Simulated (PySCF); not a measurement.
**MP2/STO-3G run of CO (carbon monoxide)**

What is the energy change on altering one bond length of CO (carbon monoxide) at MP2/STO-3G? The job is set up through a Python script.

Program for the calculation: PySCF 2.14.0.

33 further runs of the same task are left out: 15 that didn't finish, 18 set aside as unsound or not needed.

**What is known from experiment.**

The most precise values are for electronically excited states of the gas, and each belongs to one isotopologue and one vibrational level. Term energies are counted from the lowest rovibrational level of $X\,^1\Sigma^+$.

For $^{13}\mathrm{C}^{17}\mathrm{O}$, Fourier-transform emission and vacuum-ultraviolet absorption spectra place the $v=0$ levels of $A\,^1\Pi$, $B\,^1\Sigma^+$ and $C\,^1\Sigma^+$ at $64757.7221 \pm 0.0010$, $86917.1236 \pm 0.0014$ and $91918.9416 \pm 0.0017\ \mathrm{cm^{-1}}$, the errors being one standard deviation of the fit only [3]. The absolute accuracy of the $B$ and $C$ energies is no better than $0.04\ \mathrm{cm^{-1}}$. The energy of $A\,^1\Pi$ between potential minima lies roughly $300\ \mathrm{cm^{-1}}$ above its $v=0$ term value, because the zero-point energy falls on excitation.

For $^{12}\mathrm{C}^{16}\mathrm{O}$, absorption and laser data give $A\,^1\Pi$ levels at $67675.9408 \pm 0.0006$ ($v=2$), $69088.368 \pm 0.018$ ($v=3$) and $70465.956 \pm 0.007\ \mathrm{cm^{-1}}$ ($v=4$) [6]. The successive spacings, $1412.43$ and $1377.59\ \mathrm{cm^{-1}}$, test an anharmonic potential curve rather than a harmonic frequency.

All these $A\,^1\Pi$ energies are deperturbed: the mixing with neighbouring states has been removed in a fit. They therefore compare with a calculation of the uncoupled state, not directly with observed lines. The mixing matters, since $I\,^1\Sigma^-$ ($v=3$) lies at $67696.79 \pm 0.03\ \mathrm{cm^{-1}}$ [6], only $21\ \mathrm{cm^{-1}}$ above $A\,^1\Pi$ ($v=2$).

The rotational constants of $^{13}\mathrm{C}^{17}\mathrm{O}$ include $1.493035 \pm 0.000018$ and $1.472586 \pm 0.000016\ \mathrm{cm^{-1}}$ for deperturbed $A\,^1\Pi$ with $v=0$ and $1$, and $1.8132349 \pm 0.0000093$ and $1.8095821 \pm 0.0000082\ \mathrm{cm^{-1}}$ for the $v=0$ levels of $B\,^1\Sigma^+$ and $C\,^1\Sigma^+$ [3]. They are to be compared with calculated $B_v$, using the masses of this isotopologue, and not with $B_e$.

For $d\,^3\Delta$ ($v=4$) in $^{12}\mathrm{C}^{16}\mathrm{O}$, absorption by gas at 900 K gives a spin-orbit constant of $-16.52 \pm 0.01\ \mathrm{cm^{-1}}$ and a spin-spin constant of $1.15 \pm 0.03\ \mathrm{cm^{-1}}$, from a fit that held the $A\,^1\Pi$ term energies and rotational constants at earlier values [1]. Both are effective parameters of that fit.

Higher up, laser photodissociation of $^{13}\mathrm{C}^{16}\mathrm{O}$ in a supersonic beam gives a band head at $107201.3 \pm 1.5\ \mathrm{cm^{-1}}$ for the $(5p\sigma)\,^1\Sigma^+$ state and an $R(0)$ line at $107291.4 \pm 1.5\ \mathrm{cm^{-1}}$ for $(5p\pi)\,^1\Pi$, both with $v'=0$ [5]. Neither is a vertical excitation energy.

The thermochemical values come from reference works and serve as general checks. At 298 K they are a formation enthalpy of $-110.54\ \mathrm{kJ/mol}$ [2], a combustion enthalpy of $-283.0\ \mathrm{kJ}$ per mole of CO [8] and a dissociation enthalpy of $256.9\ \mathrm{kcal/mol}$ [4], which is not a well depth. The standard entropy is $197.6\ \mathrm{J/(mol\,K)}$ [7].

The stretching band at $2090\ \mathrm{cm^{-1}}$ belongs to $\mathrm{C}^{18}\mathrm{O}$ formed in an electron-irradiated $^{13}\mathrm{C}^{18}\mathrm{O}{:}\mathrm{CS_2}$ ice at 7 K [9]. It is an anharmonic fundamental of a molecule in a solid, and so only an approximate guide to the free one.

Sources

[1] "VUV-synchrotron absorption studies of N$_2$ and CO at 900 K" (2015, arXiv:1501.03195)
[2] a printed reference work, on heat capacity and heats of formation for combustion
[3] "Fourier-transform spectroscopy of $^{13}$C$^{17}$O and deperturbation analysis of the A$^1\Pi$ ($\nu$ = 0 - 3) levels" (2022, arXiv:2204.11466)
[4] a printed reference work, on bond dissociation energies of gaseous molecules
[5] "Strong and selective isotope effect in the vacuum ultraviolet photodissociation branching ratios of carbon monoxide" (2019, doi:10.1038/s41467-019-11086-z)
[6] "Spectroscopy and perturbation analysis of the CO A$^1\Pi-$X$^1\Sigma^+$ (2,0), (3,0) and (4,0) bands" (2015, arXiv:1510.02509)
[7] a printed reference work, on thermochemical and physical properties of inorganic compounds
[8] a printed reference work, on standard thermochemical data of inorganic and organic substances
[9] "Ice origins of OCS and chemistry of CS2-bearing ice mantles" (2024, arXiv:2410.07736)

This is context; the session makes no direct comparison.

## 1. The molecule

CO: 2 atoms, total charge 0, spin state singlet. As SMILES, `[C-]#[O+]`. The coordinates come from a PBE0-D4/def2-TZVP relaxation.

Bond lengths: C1–O2 1.123 Å.

## 2. A single-point energy at MP2/STO-3G

input.py

```python
from pyscf import gto, scf, mp

mol = gto.M(
    atom='''
C      0.479900    -0.155100     0.247200
O     -0.479900     0.155100    -0.247200
''',
    spin=0,
    verbose=3,
    basis='sto-3g',
    max_memory=1860,
)

mf = scf.RHF(mol)
mf.conv_tol = 1e-10
mf.kernel()
if not mf.converged:
    mf = mf.newton().run(mf.mo_coeff, mf.mo_occ)

pt = mp.MP2(mf, frozen=2).run()
e_tot = pt.e_tot
print(f'total energy: {e_tot:.8f} hartree')
```

Launch:

```console
$ OMP_NUM_THREADS=1 python input.py
```

The program printed:

```text
converged SCF energy = -111.224005015197
E(RMP2) = -111.351023815028  E_corr = -0.127018799830704
E(SCS-RMP2) = -111.347959339176  E_corr = -0.123954323978643
total energy: -111.35102382 hartree
```

Run time: 0.72 s. Hardware: 1 thread of Arm Neoverse V1, shared host; peak memory 0.12 GiB.

## 3. The distorted shape at the same level

job.py

```python
from pyscf import gto, scf, mp

molecule = gto.M(
    atom='''
C      2.207518    -0.713453     1.137109
O     -0.479900     0.155100    -0.247200
''',
    verbose=4,
    max_memory=1860,
    basis='sto-3g',
)

mf = scf.UHF(molecule)
mf.conv_tol = 1e-10
mf.kernel()
if not mf.converged:
    mf = mf.newton().run(mf.mo_coeff, mf.mo_occ)
for _ in range(3):
    mo, _, stable, _ = mf.stability(return_status=True)
    if stable:
        break
    mf.kernel(mf.make_rdm1(mo, mf.mo_occ))

pt = mp.MP2(mf, frozen=2).run()
e_final = pt.e_tot
print('Final energy', e_final)
```

Launch:

```console
$ OMP_NUM_THREADS=1 python job.py
```

The program printed:

```text
PySCF version 2.14.0

[INPUT] num. atoms = 2
[INPUT] num. electrons = 14
[INPUT] charge = 0
[INPUT] spin (= nelec alpha-beta = 2S) = 0
[INPUT] symmetry False subgroup None
[INPUT] Mole.unit = angstrom
[INPUT] Symbol           X                Y                Z      unit          X                Y                Z       unit  Magmom
[INPUT]  1 C      2.207518000000  -0.713453000000   1.137109000000 AA    4.171604435048  -1.348230772749   2.148824583778 Bohr   0.0
[INPUT]  2 O     -0.479900000000   0.155100000000  -0.247200000000 AA   -0.906879567179   0.293096521920  -0.467140297992 Bohr   0.0

nuclear repulsion = 8.07570255007611
number of shells = 6
number of NR pGTOs = 30
number of NR cGTOs = 10
basis = sto-3g
ecp = {}

******** <class 'pyscf.scf.uhf.UHF'> ********
method = UHF
initial guess = minao
damping factor = 0
level_shift factor = 0
DIIS = <class 'pyscf.scf.diis.CDIIS'>
diis_start_cycle = 1
diis_space = 8
diis_damp = 0
SCF conv_tol = 1e-10
SCF conv_tol_grad = None
SCF max_cycles = 50
direct_scf = True
direct_scf_tol = 1e-13
number electrons alpha = 7  beta = 7
Set gradient conv threshold to 1e-05
init E= -109.929419902803
[... the frontier-level lines of each cycle are left out ...]
cycle= 1 E= -108.970550968243  delta_E= 0.959  |g|= 0.136  |ddm|= 1.18
cycle= 2 E= -102.226213564472  delta_E= 6.74  |g|= 0.191  |ddm|= 3.46
cycle= 3 E= -108.965987420277  delta_E= -6.74  |g|= 0.12  |ddm|= 3.46
cycle= 4 E= -109.072917401796  delta_E= -0.107  |g|= 0.393  |ddm|= 0.302
cycle= 5 E= -102.253277779903  delta_E= 6.82  |g|= 0.294  |ddm|= 3.43
cycle= 6 E= -108.994109825604  delta_E= -6.74  |g|= 0.224  |ddm|= 3.45
cycle= 7 E= -109.040259486804  delta_E= -0.0461  |g|= 0.332  |ddm|= 0.118
cycle= 8 E= -108.968888698463  delta_E= 0.0714  |g|= 0.163  |ddm|= 0.21
cycle= 9 E= -109.796638411151  delta_E= -0.828  |g|= 0.742  |ddm|= 1.02
cycle= 10 E= -102.391710785085  delta_E=  7.4  |g|= 0.752  |ddm|=  3.2
[... cycles 11 to 33 left out ...]
cycle= 34 E= -110.976095905146  delta_E= -0.604  |g|= 0.125  |ddm|= 1.44
cycle= 35 E= -110.98961085879  delta_E= -0.0135  |g|= 0.085  |ddm|= 0.126
cycle= 36 E= -111.001900133529  delta_E= -0.0123  |g|= 0.0244  |ddm|= 0.17
cycle= 37 E= -111.003090185985  delta_E= -0.00119  |g|= 0.00583  |ddm|= 0.0682
cycle= 38 E= -111.00316670969  delta_E= -7.65e-05  |g|= 0.00734  |ddm|= 0.0295
cycle= 39 E= -111.003338343841  delta_E= -0.000172  |g|= 0.0019  |ddm|= 0.0359
cycle= 40 E= -111.003352406483  delta_E= -1.41e-05  |g|= 0.000529  |ddm|= 0.0144
cycle= 41 E= -111.003353031164  delta_E= -6.25e-07  |g|= 8.28e-05  |ddm|= 0.00167
cycle= 42 E= -111.003353047303  delta_E= -1.61e-08  |g|= 1.07e-06  |ddm|= 0.000323
cycle= 43 E= -111.003353047305  delta_E= -2.56e-12  |g|= 4.22e-08  |ddm|= 5.55e-06
Extra cycle  E= -111.003353047305  delta_E=    0  |g|= 9.9e-09  |ddm|= 6.85e-08
converged SCF energy = -111.003353047305  <S^2> = 2.0000441  2S+1 = 3.0000294
uhf_internal: lowest eigs of H = [0.00113431 0.00350681 0.21994769]
<class 'pyscf.scf.uhf.UHF'> wavefunction is stable in the internal stability analysis

******** <class 'pyscf.mp.ump2.UMP2'> ********
nocc = (np.int64(5), np.int64(5)), nmo = (8, 8)
frozen orbitals 2
E(UMP2) = -111.013188659996  E_corr = -0.00983561269008682
E(SCS-UMP2) = -111.015155032298  E_corr = -0.0118019849930291
E_corr(same-spin) = -8.65655855824361e-07
E_corr(oppo-spin) = -0.00983474703423099
Final energy -111.01318865999554
```

Run time: 1 s. Hardware: 1 thread of Arm Neoverse V1, shared host; peak memory 0.12 GiB.

## 4. Results

Level: MP2/STO-3G, 2 core orbitals frozen.

| quantity | value |
| --- | --- |
| first shape: total energy | -111.35102 Eh |
| first shape: dipole moment (Hartree–Fock density) | 0.18 D |
| first shape: HOMO energy (Hartree–Fock orbitals) | -12.16 eV |
| first shape: LUMO energy (Hartree–Fock orbitals) | 8.59 eV |
| first shape: HOMO–LUMO gap (Hartree–Fock orbitals) | 20.74 eV |
| first shape: correlation energy (2 core orbitals frozen) | -127.0 mEh |
| distorted shape: total energy | -111.01319 Eh |
| distorted shape: dipole moment (Hartree–Fock density) | 0.04 D |
| distorted shape: HOMO energy (Hartree–Fock orbitals) | -8.84 eV |
| distorted shape: LUMO energy (Hartree–Fock orbitals) | 6.53 eV |
| distorted shape: HOMO–LUMO gap (Hartree–Fock orbitals) | 15.38 eV |
| distorted shape: correlation energy (2 core orbitals frozen) | -9.8 mEh |
| distorted shape: ⟨S²⟩ of the reference determinant | 2.000 |
| energy change with the C1–O2 bond stretched from 1.123 to 3.145 Å | 9.193 eV |

What this shows: With the C1–O2 bond stretched from 1.123 to 3.145 Å the energy rises by 9.19 eV (887 kJ/mol). The first shape isn't relaxed at this level, so the change isn't measured from a minimum. The minimal basis adds a large error of its own. ⟨S²⟩ (distorted shape) is 2.00 where a pure singlet has 0.00: the reference is spin-contaminated.
